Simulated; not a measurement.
# BW2: a relaxation

Aim: relax the cell and atoms of BW2.

Method: DFT PBEsol, scalar-relativistic, plane waves, PAW.

## (1) Starting point

Symmetry: I4/mcm, No. 140, tetragonal system. The conventional cell has a = 5.568 Å, b = 5.568 Å, c = 4.744 Å, α = 90.00°, β = 90.00°, γ = 90.00°. Around B (site symmetry 422) lie 2 B at 2.37 Å and 8 W at 2.38 Å. W (site symmetry m2m) has 4 B at 2.38 Å and 3 W at 2.66 to 2.69 Å as nearest neighbours.

Coordinates:

```xyz
6
Lattice="-2.7840 2.7840 2.3720 2.7840 -2.7840 2.3720 2.7840 2.7840 -2.3720" Properties=species:S:1:pos:R:3 pbc="T T T"
B     0.0000    0.0000    1.1860
B     0.0000    0.0000    3.5580
W     0.9421    3.7261    0.0000
W     1.8419    0.9421    0.0000
W     1.8419   -0.9421    2.3720
W     0.9421    1.8419    2.3720
```

The structure comes from the Crystallography Open Database.

(A quick probe on a coarse mesh, which set the mesh and smearing, is not shown.)

## (3) Relaxing cell and atoms

Contents of input.yaml:

```yaml
crystal:
  lattice:
    - [-2.784, 2.784, 2.372]
    - [2.784, -2.784, 2.372]
    - [2.784, 2.784, -2.372]
  atoms:
    - { symbol: B, position: [0.25, 0.25, 0.0] }
    - { symbol: B, position: [0.75, 0.75, 0.0] }
    - { symbol: W, position: [0.6692, 0.1692, 0.8384] }
    - { symbol: W, position: [0.1692, 0.3308, 0.5] }
    - { symbol: W, position: [0.3308, 0.8308, 0.1616] }
    - { symbol: W, position: [0.8308, 0.6692, 0.5] }
basis:
  ecutwfc: 420
kpoints:
  mp_grid: { grid: [10, 10, 10] }
hamiltonian:
  xc: pbesol
scf:
  occupations: { method: gaussian, width: 0.1 }
output:
  forces: true
  stress: true
  eigenvalues: true
relax:
  adjacent_minimum: "off"
  f_tol: 0.005
  max_steps: 80
  cell: { stress_tol: 0.05 }
```

On the command line:

```
> dft run input.yaml --threads 2 --pin off --max-ram 5120MiB --backend cpu --events-out ev --progress --plain --runs-dir out
```

**Question.** What will these runs give? Wanted: relaxed cell; volume; formation energy; gap on the mesh.

The runs gave:

```
                                                               quantity                                                                      value
                                            relaxed cell (conventional)  a = 5.536 Å, b = 5.536 Å, c = 4.751 Å, α = 90.00°, β = 90.00°, γ = 90.00°
                                                   space group (0.01 Å)                                                           I4/mcm (No. 140)
                                                                 volume                                                              12.13 Å³/atom
formation energy (elements from runs with the same settings, not shown)                                                              -0.30 eV/atom
                                                        gap on the mesh                                                               none (metal)
```

**Reading.** The relaxed volume is 1.0 % smaller than at the start. The start is a reported cell, which holds thermal expansion that this zero-temperature run lacks. Measured lattice constant a of BW2: 5.564 Å (a printed reference work, data compilation, original work of 1947). This calculation gives 5.536 Å (-0.5 %). Measured lattice constant c of BW2: 4.74 Å (a printed reference work, data compilation, original work of 1947). This calculation gives 4.751 Å (+0.2 %). That is the cell relaxed with PBEsol, without thermal expansion or zero-point motion. The runs treat W without spin-orbit coupling.

**Sources of the measured values.**

From a printed reference work, data compilation, original work of 1947, for a bulk crystal of BW2: lattice constant a 5.564 Å; lattice constant c 4.74 Å.

Wall time of the runs with 6 atoms in the input: PBEsol single point, 2.3 s; PBEsol cell relaxation, 43 s. They ran on 2 threads of Arm Neoverse V2. The times give a sense of scale, and aren't a controlled comparison. The hosts were shared, and the program was a development build.
